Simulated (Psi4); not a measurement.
# HO2 (hydroperoxy), step by step

We compute a structure relaxation (UHF/6-31G*), then the harmonic vibrations (UHF/6-31G*), then a single-point energy (UCCSD(T)/def2-TZVP) of HO2 (hydroperoxy). 

The results are computed with Psi4 1.11.

**What is known from experiment.**

Laser magnetic resonance on the gaseous radical gives the rotational constants. An early determination, taken from a reference work, has A = 20.358 ± 0.003 cm⁻¹, B = 1.1179 ± 0.0008 cm⁻¹ and C = 1.0567 ± 0.0005 cm⁻¹ [3].

Matrix-isolation spectroscopy gives the vibrational fundamentals. A reference work lists the O–H stretch at 3414 cm⁻¹, the bend at 1389 cm⁻¹ and the O–O stretch at 1101 cm⁻¹ [8]. Infrared spectra of carbon-doped solid argon at 10 K, irradiated with vacuum-ultraviolet light, show a band at 1388.5 cm⁻¹ that is assigned to HOO and labelled ν₁ [7]. Its position is that of the bend, usually numbered ν₂. The O–H stretch needs the most care in a comparison: a harmonic calculation on the free molecule should lie higher by roughly 250 cm⁻¹, mostly through anharmonicity, with a matrix shift of some 20 cm⁻¹ included.

Electron spectroscopy of the gas gives a vertical ionisation energy of 11.5 eV for the outermost valence shell [1]. Another reference work gives a first ionisation energy of 11.35 ± 0.01 eV [2]. The lower figure is what would be expected of an adiabatic threshold, so the two need not conflict.

Thermochemical compilations give the enthalpy of formation of the gas from the elements. One evaluation has 15.2 kJ/mol at 0 K and 12.3 kJ/mol at 298 K [4]. An older 298 K value of 13.8 ± 3.3 kJ/mol [6] agrees with the latter within its uncertainty, whereas another old value, 22.2 ± 8 kJ/mol [5], is too high. Zero-point motion raises the 0 K enthalpy by roughly 15 kJ/mol over a purely electronic reaction energy, because the radical holds more zero-point energy than the H₂ and O₂ from which it is formed.

Sources

[1] a printed reference work, on molecular photoionization in astrophysics and aeronomy
[2] a printed reference work, on ionisation energies of gas-phase atoms and small molecules
[3] a printed reference work, on laser magnetic resonance spectra of gaseous free radicals
[4] a printed reference work, on gas-phase enthalpies of formation of atmospheric species
[5] a printed reference work, on heats of formation of free radicals
[6] a printed reference work, on standard thermodynamic properties of minerals and gases
[7] "Laboratory experiments on the low temperature formation of carbonaceous grains in the ISM" (2017, arXiv:1710.08445)
[8] a printed reference work, on vibrational frequencies of small inorganic molecules

This is context; the session makes no direct comparison.

### 1 Starting point

HO2: 3 atoms, total charge 0, spin state doublet. SMILES: `[O]O`. Geometry: relaxed at PBE0-D4/def2-TZVP. The run starts from this shape.

Bond lengths: O1–O2 1.309 Å, O2–H3 0.975 Å. Angles: O1–O2–H3 105.8°.

### 2 A structure relaxation at UHF/6-31G(d) (density fitting, Cartesian functions) (run 1)

job.py reads:

```python
import psi4

psi4.set_memory('1600 MB')
psi4.set_num_threads(1)
psi4.set_output_file('run.log', False)

molecule = psi4.geometry("""
0 2
O     -0.67113623     1.78002752    -0.16752422
O     -0.46211363    -0.67916757    -0.32586437
H      1.13324986    -1.10085995     0.49338859
units bohr
""")

psi4.set_options(dict(basis='6-31G*', reference='uhf', geom_maxiter=60))

e_tot, wfn = psi4.optimize('scf', return_wfn=True)
print('E =', round(e_tot, 9))
print(molecule.to_string(dtype='xyz', units='Angstrom'))
for k, v in sorted(psi4.core.scalar_variables().items()):
    print(f'{k:45s} {v:18.10f}')
```

Run with:

```sh
$ python job.py
```

run.log:

```text
-----------------------------------------

    			 OPTKING 3.0: for geometry optimizations

    			        with contributions from

    			-----------------------------------------

		 -- Optimization Parameters --
	GEOM_MAXITER                   =              60
	ALG_GEOM_MAXITER               =              50
	PRINT                          =               1
	OPT_TYPE                       =             MIN
	STEP_TYPE                      =             RFO
	PROGRAM                        =            PSI4
	STEEPEST_DESCENT_TYPE          =         OVERLAP
	CONJUGATE_GRADIENT_TYPE        =        FLETCHER
	OPT_COORDINATES                =        INTERNAL
	RFO_FOLLOW_ROOT                =           False
	RFO_ROOT                       =               0
	ACCEPT_SYMMETRY_BREAKING       =           False
	DYNAMIC_LVL                    =               0
	DYNAMIC_LVL_MAX                =               0
	IRC_STEP_SIZE                  =             0.2
	IRC_DIRECTION                  =         FORWARD
	IRC_POINTS                     =              20
	IRC_MODE                       =          NORMAL
	IRC_CONVERGENCE                =            -0.7
	INTRAFRAG_STEP_LIMIT           =             0.5
	INTRAFRAG_STEP_LIMIT_MIN       =           0.001
	INTRAFRAG_STEP_LIMIT_MAX       =             1.0
	INTERFRAG_STEP_LIMIT           =             0.5
	INTERFRAG_STEP_LIMIT_MIN       =           0.001
	INTERFRAG_STEP_LIMIT_MAX       =             1.0
	ENSURE_BT_CONVERGENCE          =           False
	SIMPLE_STEP_SCALING            =           False
	CONSECUTIVE_BACKSTEPS          =               0
	RFO_NORMALIZATION_MAX          =             100
	RSRFO_ALPHA_MAX                =     100000000.0
	PRINT_TRAJECTORY_XYZ_FILE      =           False
	WRITE_TRAJECTORY               =           False
	FROZEN_DISTANCE                =
	FROZEN_BEND                    =
gradient() will perform analytic gradient computation.

   => Loading Basis Set <=

    Name: 6-31G*
    Role: ORBITAL
    Keyword: BASIS

         ---------------------------------------------------------
                                   SCF
                              UHF Reference
                        1 Threads,   1525 MiB Core
         ---------------------------------------------------------

  ==> Geometry <==

    Molecular point group: cs
    Full point group: Cs

    Geometry (in Bohr), charge = 0, multiplicity = 2:

       Center              X                  Y                   Z               Mass
    ------------   -----------------  -----------------  -----------------  -----------------
         O           -0.110503122958     1.286056107115     0.000000000000    15.994914619570
         O           -0.002322885629    -1.184712918380     0.000000000000    15.994914619570
         H            1.790630631806    -1.608389947920     0.000000000000     1.007825032230

  Running in cs symmetry.

  Rotational constants: A =     20.86433  B =      1.15651  C =      1.09577 [cm^-1]
  Rotational constants: A = 625497.01386  B =  34671.27139  C =  32850.37649 [MHz]
  Nuclear repulsion =   32.530556958490422

  Charge       = 0
  Multiplicity = 2
  Electrons    = 17
  Nalpha       = 9
  Nbeta        = 8

  ==> Algorithm <==

  SCF Algorithm Type is DF.
  DIIS enabled.
  MOM disabled.
  Fractional occupation disabled.
  Guess Type is SAD.
  Energy threshold   = 1.00e-08
  Density threshold  = 1.00e-08
  Integral threshold = 1.00e-12

  ==> Primary Basis <==

  Basis Set: 6-31G*
    Blend: 6-31G*
    Number of shells: 14
    Number of basis functions: 32
    Number of Cartesian functions: 32
    Spherical Harmonics?: false
    Max angular momentum: 2

   => Loading Basis Set <=

    Name: (6-31G* AUX)
    Role: JKFIT
    Keyword: DF_BASIS_SCF

  ==> Integral Setup <==

  DFHelper Memory: AOs need 0.002 GiB; user supplied 1.118 GiB.
  SCF_SUBTYPE=INCORE selected. In-core MEM_DF algorithm will be used.
  Using in-core AOs.

  ==> MemDFJK: Density-Fitted J/K Matrices <==

    J tasked:                   Yes
    K tasked:                   Yes
    wK tasked:                   No
    Memory [MiB]:              1144
    Algorithm:                 Core
    Schwarz Cutoff:           1E-12
    Mask sparsity (%):       0.0000
    Fitting Condition:        1E-10

   => Auxiliary Basis Set <=

  Basis Set: (6-31G* AUX)
    Blend: CC-PVDZ-JKFIT
    Number of shells: 57
    Number of basis functions: 187
    Number of Cartesian functions: 187
    Spherical Harmonics?: false
    Max angular momentum: 3

  Minimum eigenvalue in the overlap matrix is 8.8160128625E-03.
  Reciprocal condition number of the overlap matrix is 1.7399093924E-03.
    Using symmetric orthogonalization.

  ==> Pre-Iterations <==

  SCF Guess: Superposition of Atomic Densities via on-the-fly atomic UHF (no occupation information).

   -------------------------
    Irrep   Nso     Nmo
   -------------------------
     A'        24      24
     A"         8       8
   -------------------------
    Total      32      32
   -------------------------

  ==> Iterations <==

        :08:05:03,78 INFO     [psi4.driver.driver:647] Return gradient(): -150.16979495267887
INFO     [psi4.driver.driver:648] [[-0.00024890  0.00031046  0.00000000]
 [-0.02086825  0.00500381  0.00000000]
 [ 0.02111715 -0.00531427  0.00000000]]
INFO     [psi4.optking.molsys:949] Projected (PHP) Hessian matrix
	   0.648265   0.000000   0.000000
	   0.000000   0.523842   0.000000
	   0.000000   0.000000   0.160000

[... 8 lines left out ...]
INFO     [psi4.optking.displace:415] 	Successfully converged to displaced geometry.
[... 36 lines left out ...]
	                                 ==> Convergence Check <==
[... 6 lines left out ...]
	   Step    Total Energy     Delta E     Max Force     RMS Force      Max Disp      RMS Disp   ~
[... 6 lines left out ...]
INFO     [psi4.optking.stepAlgorithms:296] 	Convergence check returned False
[... 37 lines left out ...]
	                                 ==> Convergence Check <==
[... 6 lines left out ...]
	   Step    Total Energy     Delta E     Max Force     RMS Force      Max Disp      RMS Disp
[... 17 lines left out ...]
	Current energy:      -150.1702492846
[... 27 lines left out ...]
	Measures of convergence in internal coordinates in au.
[... 6 lines left out ...]
	  Convergence Criteria     1.00e-06 *    3.00e-04 *             o    1.20e-03 *             o
[... 41 lines left out ...]
	                                 ==> Convergence Check <==
[... 6 lines left out ...]
	   Step    Total Energy     Delta E     Max Force     RMS Force      Max Disp      RMS Disp
[... 6 lines left out ...]
	                      ===> Final Convergence Report <===
[... 20 lines left out ...]
	 Step         Total Energy             Delta E       MAX Force       RMS Force        MAX Disp        RMS Disp   ~
[... 24 lines left out ...]
	Measures of convergence in internal coordinates in au.
[... 6 lines left out ...]
	  Convergence Criteria     1.00e-06 *    3.00e-04 *             o    1.20e-03 *             o
[... 98 lines left out ...]
   @DF-UHF iter   0:  -150.16963540485975   -1.50170e+02   1.02407e-04
[... 1 line left out ...]
   @DF-UHF iter   2:  -150.17024922895678   -1.02305e-07   9.75339e-06 DIIS
[... 1 line left out ...]
   @DF-UHF iter   4:  -150.17024927901701   -1.66460e-08   1.65554e-06 DIIS
[... 1 line left out ...]
   @DF-UHF iter   6:  -150.17024928421955   -9.23592e-10   3.84825e-07 DIIS
[... 1 line left out ...]
   @DF-UHF iter   8:  -150.17024928454117   -6.43752e-11   8.40122e-08 DIIS
[... 1 line left out ...]
   @DF-UHF iter  10:  -150.17024928455444   -2.16005e-12   1.45817e-08 DIIS
[... 1 line left out ...]
  Energy and wave function converged.
[... 4 lines left out ...]
   @S^2 Expected:                7.500000000E-01
[... 1 line left out ...]
   @S   Expected:                5.000000000E-01
[... 33 lines left out ...]
    Final Occupation by Irrep:
[... 10 lines left out ...]
    Nuclear Repulsion Energy =             32.6419328280342711
[... 1 line left out ...]
    Two-Electron Energy =                  89.0027723788666094
[... 24 lines left out ...]
 Dipole X            :         -0.1213177            0.8724850            0.7511673
[... 1 line left out ...]
 Dipole Z            :          0.0000000            0.0000000            0.0000000
[... 96 lines left out ...]
	Measures of convergence in internal coordinates in au.
[... 6 lines left out ...]
	  Convergence Criteria     1.00e-06 *    3.00e-04 *             o    1.20e-03 *             o
[... 66 lines left out ...]
   @DF-UHF iter   0:  -150.17017482424933   -1.50170e+02   4.52495e-05
[... 1 line left out ...]
   @DF-UHF iter   2:  -150.17024947699494   -3.04223e-08   3.83401e-06 DIIS
[... 1 line left out ...]
   @DF-UHF iter   4:  -150.17024948892248   -4.08517e-09   6.10585e-07 DIIS
[... 1 line left out ...]
   @DF-UHF iter   6:  -150.17024948938317   -7.95239e-11   1.31058e-07 DIIS
[... 1 line left out ...]
   @DF-UHF iter   8:  -150.17024948941719   -1.10560e-11   3.48476e-08 DIIS
[... 1 line left out ...]
  Energy and wave function converged.
[... 1 line left out ...]
  ==> Post-Iterations <==

   @Spin Contamination Metric:   9.415979628E-03
   @S^2 Expected:                7.500000000E-01
   @S^2 Observed:                7.594159796E-01
   @S   Expected:                5.000000000E-01
   @S   Observed:                5.000000000E-01

    Orbital Energies [Eh]
    ---------------------

    Alpha Occupied:

       1Ap   -20.692572     2Ap   -20.677185     3Ap    -1.587793
       4Ap    -1.202774     5Ap    -0.777518     1App   -0.754890
       6Ap    -0.675709     2App   -0.516583     7Ap    -0.515210

    Alpha Virtual:

       8Ap     0.207934     9Ap     0.368812    10Ap     0.956312
      11Ap     1.025745    12Ap     1.046499     3App    1.058066
      13Ap     1.153057     4App    1.169084    14Ap     1.214106
[... 4 lines of this table left out ...]
      23Ap     3.670697    24Ap     4.002890

    Beta Occupied:

       1Ap   -20.669124     2Ap   -20.652783     3Ap    -1.527303
       4Ap    -1.102654     5Ap    -0.756602     6Ap    -0.650431
       1App   -0.571323     7Ap    -0.479034

    Beta Virtual:

       2App    0.139509     8Ap     0.211255     9Ap     0.404140
      10Ap     0.972880    11Ap     1.028232    12Ap     1.055108
       3App    1.144414    13Ap     1.168729    14Ap     1.226244
[... 4 lines of this table left out ...]
      22Ap     3.229191    23Ap     3.703456    24Ap     4.015927

    Final Occupation by Irrep:
             Ap   App
    DOCC [     7,    1 ]
    SOCC [     0,    1 ]
    NA   [     7,    2 ]
    NB   [     7,    1 ]

  @DF-UHF Final Energy:  -150.17024948941952

   => Energetics <=

    Nuclear Repulsion Energy =             32.6405900118765260
    One-Electron Energy =                -271.8121903449020920
    Two-Electron Energy =                  89.0013508436060192
    Total Energy =                       -150.1702494894195468

  UHF NO Occupations:
  HONO-2 :    7 Ap 1.9981291
  HONO-1 :    1App 1.9980425
  HONO-0 :    2App 1.0000000
  LUNO+0 :    3App 0.0019575
  LUNO+1 :    8 Ap 0.0018709
  LUNO+2 :    9 Ap 0.0005894
  LUNO+3 :   10 Ap 0.0002085

Computation Completed

Properties will be evaluated at   0.000000,   0.000000,   0.000000 [a0]

Properties computed using the SCF density matrix

 Multipole Moments:

 ------------------------------------------------------------------------------------
     Multipole            Electronic (a.u.)      Nuclear  (a.u.)        Total (a.u.)
 ------------------------------------------------------------------------------------

 L = 1.  Multiply by 2.5417464519 to convert [e a0] to [Debye]
 Dipole X            :         -0.1212861            0.8723685            0.7510824
 Dipole Y            :          0.4463510           -0.7877483           -0.3413973
 Dipole Z            :          0.0000000            0.0000000            0.0000000
 Magnitude           :                                                    0.8250314

 ------------------------------------------------------------------------------------

	total time  =          0 seconds =       0.00 minutes

         ------------------------------------------------------------
                                   SCF GRAD
         ------------------------------------------------------------

  ==> Geometry <==

    Molecular point group: cs
    Full point group: Cs

    Geometry (in Bohr), charge = 0, multiplicity = 2:

       Center              X                  Y                   Z               Mass
    ------------   -----------------  -----------------  -----------------  -----------------
         O           -0.113831588962     1.285699560603     0.000000000000    15.994914619570
         O            0.002994480946    -1.185613709537     0.000000000000    15.994914619570
         H            1.759065336449    -1.588435086676     0.000000000000     1.007825032230

  Nuclear repulsion =   32.640590011876526

   => Auxiliary Basis Set <=

  Basis Set: (6-31G* AUX)
    Blend: CC-PVDZ-JKFIT
    Number of shells: 57
    Number of basis functions: 187
    Number of Cartesian functions: 187
    Spherical Harmonics?: false
    Max angular momentum: 3

  -Total Gradient:
     Atom            X                  Y                   Z
    ------   -----------------  -----------------  -----------------
       1        0.000014567342    -0.000026529037     0.000000000000
       2       -0.000017938360     0.000008562976     0.000000000000
       3        0.000003371018     0.000017966061     0.000000000000

	total time  =          0 seconds =       0.00 minutes

    			-----------------------------------------

    			 OPTKING 3.0: for geometry optimizations

    			        with contributions from

    			-----------------------------------------

	                            ===> Fragment 1 <==

	 Z (Atomic Numbers)          Masses                          Geom
	       8.000000            15.994915         -0.11383159  1.28569956  0.00000000
	       8.000000            15.994915          0.00299448 -1.18561371  0.00000000
	       1.000000             1.007825          1.75906534 -1.58843509  0.00000000

	 - Coordinate -           - BOHR/RAD -       - ANG/DEG -
	 R(1,2)           =         2.474073           1.309223
	 R(2,3)           =         1.801680           0.953408
	 B(1,2,3)         =         1.843521         105.625971

	        --- Internal Coordinate Step in ANG or DEG, aJ/ANG or AJ/DEG ---
	-------------------------------------------------------------------------------
	           Coordinate      Previous         Force          Change          New
	           ----------      --------        ------          ------        ------
	               R(1,2)       1.30922        0.00022        0.00002       1.30924
	               R(2,3)       0.95341        0.00001        0.00000       0.95341
	             B(1,2,3)     105.62597        0.00000        0.00591     105.63188
	-------------------------------------------------------------------------------

	                                 ==> Convergence Check <==

	Measures of convergence in internal coordinates in au.

	Criteria marked as inactive (o), active & met (*), and active & unmet ( ).

	----------------------------------------------------------------------------------------------
	   Step    Total Energy     Delta E     Max Force     RMS Force      Max Disp      RMS Disp
	----------------------------------------------------------------------------------------------
	  Convergence Criteria     1.00e-06 *    3.00e-04 *             o    1.20e-03 *             o
	----------------------------------------------------------------------------------------------
	     4    -150.17024949   -2.05e-07 *    3.29e-05 *    2.46e-05 o    1.03e-04 *    6.35e-05 o  ~
	----------------------------------------------------------------------------------------------

Next Geometry in Ang
	Fragment 1 (Ang)

	    O  -0.0602688158   0.6803940907   0.0000000000
	    O   0.0016068114  -0.6273861692   0.0000000000
	    H   0.9308668208  -0.8406084185   0.0000000000

    Final optimized geometry and variables:
    Molecular point group: cs
    Full point group: Cs

    Geometry (in Bohr), charge = 0, multiplicity = 2:

    O           -0.113831588962     1.285699560603     0.000000000000
    O            0.002994480946    -1.185613709537     0.000000000000
    H            1.759065336449    -1.588435086676     0.000000000000

[set-up sections that repeat, and orbital energies of the middle runs, are left out above]
```

Standard output:

```text
Optimizer: Optimization complete!
E = -150.170249489
3
0 2 HO2
O                    -0.060237082733     0.680362907240     0.000000000000
O                     0.001584611074    -0.627399755745     0.000000000000
H                     0.930857288129    -0.840563648498     0.000000000000

CURRENT ENERGY                                   -150.1702494894
CURRENT REFERENCE ENERGY                         -150.1702494894
DD SOLVATION ENERGY                                 0.0000000000
HF KINETIC ENERGY                                 149.7698985114
HF POTENTIAL ENERGY                              -299.9401480008
HF TOTAL ENERGY                                  -150.1702494894
HF VIRIAL RATIO                                     2.0026731071
NUCLEAR REPULSION ENERGY                           32.6405900119
ONE-ELECTRON ENERGY                              -271.8121903449
OPTIMIZATION ITERATIONS                             4.0000000000
PCM POLARIZATION ENERGY                             0.0000000000
PE ENERGY                                           0.0000000000
SCF ITERATION ENERGY                             -150.1702494894
SCF ITERATIONS                                      9.0000000000
SCF TOTAL ENERGY                                 -150.1702494894
TWO-ELECTRON ENERGY                                89.0013508436
```

It took 3.3 s on 1 thread of Intel Xeon at 2.60GHz (Ice Lake), shared host; peak memory 0.21 GiB.

The path in brief:

| step | energy from the first frame kept (eV) | largest force (eV/Å) |
| --- | --- | --- |
| 0 | 0.0000 | 1.1197 |
| 1 | -0.0123 | 0.0415 |
| 2 | -0.0124 | 0.0141 |
| 3 | -0.0124 | 0.0016 |

After the run. Bond lengths: O1–O2 1.309 Å, O2–H3 0.953 Å. Angles: O1–O2–H3 105.6°.

(Continued in part 2 of 2.)
